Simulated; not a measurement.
# Tin, alpha-Sn (diamond) under LDA: testing the Fermi-Dirac smearing

How small must the Fermi-Dirac smearing width be for energy and pressure to settle? The geometry was relaxed under LDA beforehand and stays fixed; 6 values are run, from 0.01 to 1.0 eV. Wanted are the values from which on the energy stays within 10 and 1 meV/atom, and the pressure within 0.5 GPa, of the narrowest run. Within the series other settings stay, but some runs also write fields, which adds to their time. Spin polarisation is left out.

Method: DFT LDA, plane waves with PAW, scalar-relativistic.

### 1 The starting structure

Symmetry: Fd-3m, No. 227, cubic system. Conventional cell: a = 6.476 Å, b = 6.476 Å, c = 6.476 Å, α = 90.00°, β = 90.00°, γ = 90.00°. Around Sn (site symmetry -43m) lie 4 Sn at 2.80 Å.

Coordinates:

```
CELL_PARAMETERS angstrom
0.00000 3.23808 3.23808
3.23808 0.00000 3.23808
3.23808 3.23808 0.00000
ATOMIC_POSITIONS crystal
Sn 0.50000 0.50000 0.50000
Sn 0.75000 0.75000 0.75000
```

### 2 With a width of 0.01 eV

The run at 0.01 eV.

input.yaml

```yaml
crystal:
  lattice:
    - [0.0, 3.2380799619, 3.2380799619]
    - [3.2380799619, 0.0, 3.2380799619]
    - [3.2380799619, 3.2380799619, 0.0]
  atoms:
    - { symbol: Sn, position: [0.5, 0.5, 0.5] }
    - { symbol: Sn, position: [0.75, 0.75, 0.75] }
hamiltonian:
  xc: lda
  pseudopotentials:
    kind: paw
    paw:
      Sn: "pseudopotentials/Sn.paw"
basis:
  ecutwfc: 420
  fft_grid_basis: typed
kpoints:
  mp_grid: { grid: [9, 9, 9], shift: [0, 0, 0] }
magnetization:
  spin_polarized: false
scf:
  occupations: { method: fermi_dirac, width: 0.01 }
  lower_state_search: "off"
output:
  stress: true
```

On the command line:

```bash
$ dft run input.yaml --threads 2 --pin off --max-ram 5120MiB --backend cpu --events-out ev --progress --plain --runs-dir out
```

### 3 With a width of 0.03 eV

The run at 0.03 eV.

Changes to input.yaml since step 2:

```diff
@@ -22,3 +22,3 @@
 scf:
-  occupations: { method: fermi_dirac, width: 0.01 }
+  occupations: { method: fermi_dirac, width: 0.03 }
   lower_state_search: "off"
```

### 4 With a width of 0.2 eV

The run at 0.2 eV.

Changes to input.yaml since step 3:

```diff
@@ -22,3 +22,3 @@
 scf:
-  occupations: { method: fermi_dirac, width: 0.03 }
+  occupations: { method: fermi_dirac, width: 0.2 }
   lower_state_search: "off"
@@ -26 +26,5 @@
   stress: true
+  write_density: true
+  write_potential: true
+  elf: true
+  volumetric_format: npy
```

### 5 With a width of 0.3 eV

The run at 0.3 eV.

Changes to input.yaml since step 4:

```diff
@@ -22,3 +22,3 @@
 scf:
-  occupations: { method: fermi_dirac, width: 0.2 }
+  occupations: { method: fermi_dirac, width: 0.3 }
   lower_state_search: "off"
@@ -26,5 +26 @@
   stress: true
-  write_density: true
-  write_potential: true
-  elf: true
-  volumetric_format: npy
```

### 6 With a width of 0.6 eV

The run at 0.6 eV.

Changes to input.yaml since step 5:

```diff
@@ -22,3 +22,3 @@
 scf:
-  occupations: { method: fermi_dirac, width: 0.3 }
+  occupations: { method: fermi_dirac, width: 0.6 }
   lower_state_search: "off"
```

### 7 With a width of 1.0 eV

The run at 1.0 eV.

Changes to input.yaml since step 6:

```diff
@@ -22,3 +22,3 @@
 scf:
-  occupations: { method: fermi_dirac, width: 0.6 }
+  occupations: { method: fermi_dirac, width: 1.0 }
   lower_state_search: "off"
@@ -26 +26,5 @@
   stress: true
+  write_density: true
+  write_potential: true
+  elf: true
+  volumetric_format: npy
```

(Steps that only read results are left out.)

Q: Predict the outcome of this session.

As calculated:

```
                                           quantity                       value
       E(σ → 0) stays within 10 meV/atom of 0.01 eV                up to 0.3 eV
                   E(σ → 0) stays within 1 meV/atom                up to 0.2 eV
                      pressure stays within 0.5 GPa                up to 0.3 eV
                                pressure at 0.01 eV                   -0.09 GPa
energy of a separate run on a finer mesh (14×14×14)  -2.9 meV/atom from 0.01 eV
```

**Reading.** The far end, 1.0 eV, lies +156.4 meV/atom and +4.3 GPa from the yardstick. The free energy F moves by -655.3 meV/atom over the range, and the estimate for σ → 0 by +156.4. In theory F falls as the square of the width under this scheme, but here the ratio is not steady: the mesh at narrow widths, or a density of states that varies over the wide ones, can both cause that. The mesh (9×9×9) is fixed, so the narrowest widths carry a k-point error of their own. The yardstick itself is unsettled by 2.9 meV/atom against the finer mesh, so the thresholds above hold only within this series, and wider smearing, which averages over more states, can land nearer the fine-mesh value than the narrowest does.

**Sources of the measured values.**

Gray tin (α-Sn): measured properties of the diamond-structure phase

In gray tin each atom is bound covalently to four tetrahedral neighbours in the diamond structure (Fd-3m), and reference works give a cubic lattice constant of 6.4892 Å at room temperature [4] and a density of 5.75 g/cm³ [7]. This open structure is the stable one only below the transition to metallic white tin at 286.2 K, so gray tin at room temperature is metastable.

The two phases lie close in energy. Forming gray tin from white tin at the transition has a compiled enthalpy of −2.25 kJ/mol [2]. That figure includes the thermal and zero-point energies of both phases, whose difference is not negligible beside so small a quantity, and it should not be equated with a static energy difference.

The lattice vibrations were measured on a bulk crystal at 90 K by inelastic neutron scattering, and the frequencies are quoted here from a compilation. The optical mode at Γ lies at 6.00 ± 0.06 THz [1]. At X the modes are TA 1.25 ± 0.06, LA/LO 4.67 ± 0.06 and TO 5.51 ± 0.08 THz; at L they are TA 1.00 ± 0.04, LA 4.15 ± 0.04, LO 4.89 ± 0.08 and TO 5.74 ± 0.12 THz [1]. The compiled molar heat capacity at constant pressure is 19.09 J/(mol K) at 100 K [1] and 25.656 J/(mol K) at the transition [2]. A compiled standard entropy of 44.8 J/(mol K) [8] is slightly above the usual value, near 44.

The bonding leaves no gap between filled and empty states: the compiled band gap at 300 K is 0.0 eV [6], as expected of a zero-gap semimetal. The light electron at Γ8 has a density-of-states mass of 0.0236 ± 0.0002 m₀ at 1.3 K [10]. Interband magnetoreflection gives hole masses of 0.195 m₀ at Γ8 and 0.058 m₀ at Γ7 [10]. Infrared reflectance at room temperature gives a high-frequency dielectric constant of 24 [9].

At higher energies, reflectance shows a valence-band splitting of 0.47 eV in the E1 peak [14]. The same compilation places the X4 to X1 transition at 3.5 eV at room temperature [14], but this is an old assignment of the E2 peak, and the number is safer as a peak position than as a level separation at X.

One value comes from a strained film. For 20 nm of α-Sn grown by molecular-beam epitaxy on InSb(100), under about 0.22 % in-plane compression, conversion electron Mössbauer spectroscopy at room temperature gives a ¹¹⁹Sn isomer shift of 2.13 ± 0.01 mm/s relative to SnO₂ [5]. The α-Sn peak dominates the spectra, with a small SnO₂ peak beside it [5].

Some values filed under gray tin belong to white tin and are no test of the diamond structure. Among them are the superconducting critical temperature of 3.722 ± 0.001 K [13], the resistivity of 11.4 × 10⁻⁶ Ω cm at 20 °C [11] and the sublimation enthalpy of 301.2 ± 1.7 kJ/mol at 298.15 K [3]. A linear expansion coefficient of 21.2 × 10⁻⁶ /K at room temperature [12] probably belongs there too, since gray tin expands far less.

Sources

[1] a printed reference work, on heat capacities and phonon frequencies of group IV semiconductors
[2] a printed reference work, on thermodynamic properties of polymorphic elements and minerals
[3] a printed reference work, on standard thermochemical values of elements and compounds
[4] a printed reference work, on crystal structure and properties of common semiconductors
[5] "Structural and electronic properties of the pure and stable elemental 3D topological Dirac semimetal $\alpha$-Sn" (2019, arXiv:1912.01470)
[6] a printed reference work, on band gaps and properties of common semiconductors
[7] a printed reference work, on properties of elemental and III-V semiconductors
[8] a printed reference work, on standard thermodynamic properties of inorganic and organic substances
[9] a printed reference work, on dielectric, optical and structural data of semiconductors
[10] a printed reference work, on effective masses and transport in group IV semiconductors
[11] a printed reference work, on electrical resistivities of metals, alloys and insulators
[12] a printed reference work, on dielectric and thermal expansion data for electronic materials
[13] a printed reference work, on critical temperatures and properties of superconducting elements
[14] a printed reference work, on interband reflectance and modulation spectroscopy of semiconductors

Time and hardware: 7 timed runs behind this (inputs of 2 atoms) took 0.62 to 1.6 s of wall time each (median 0.79 s), on 2 threads of Intel Xeon 6975P-C (Granite Rapids). The hosts were shared, so the times are rough. The program was a development build.
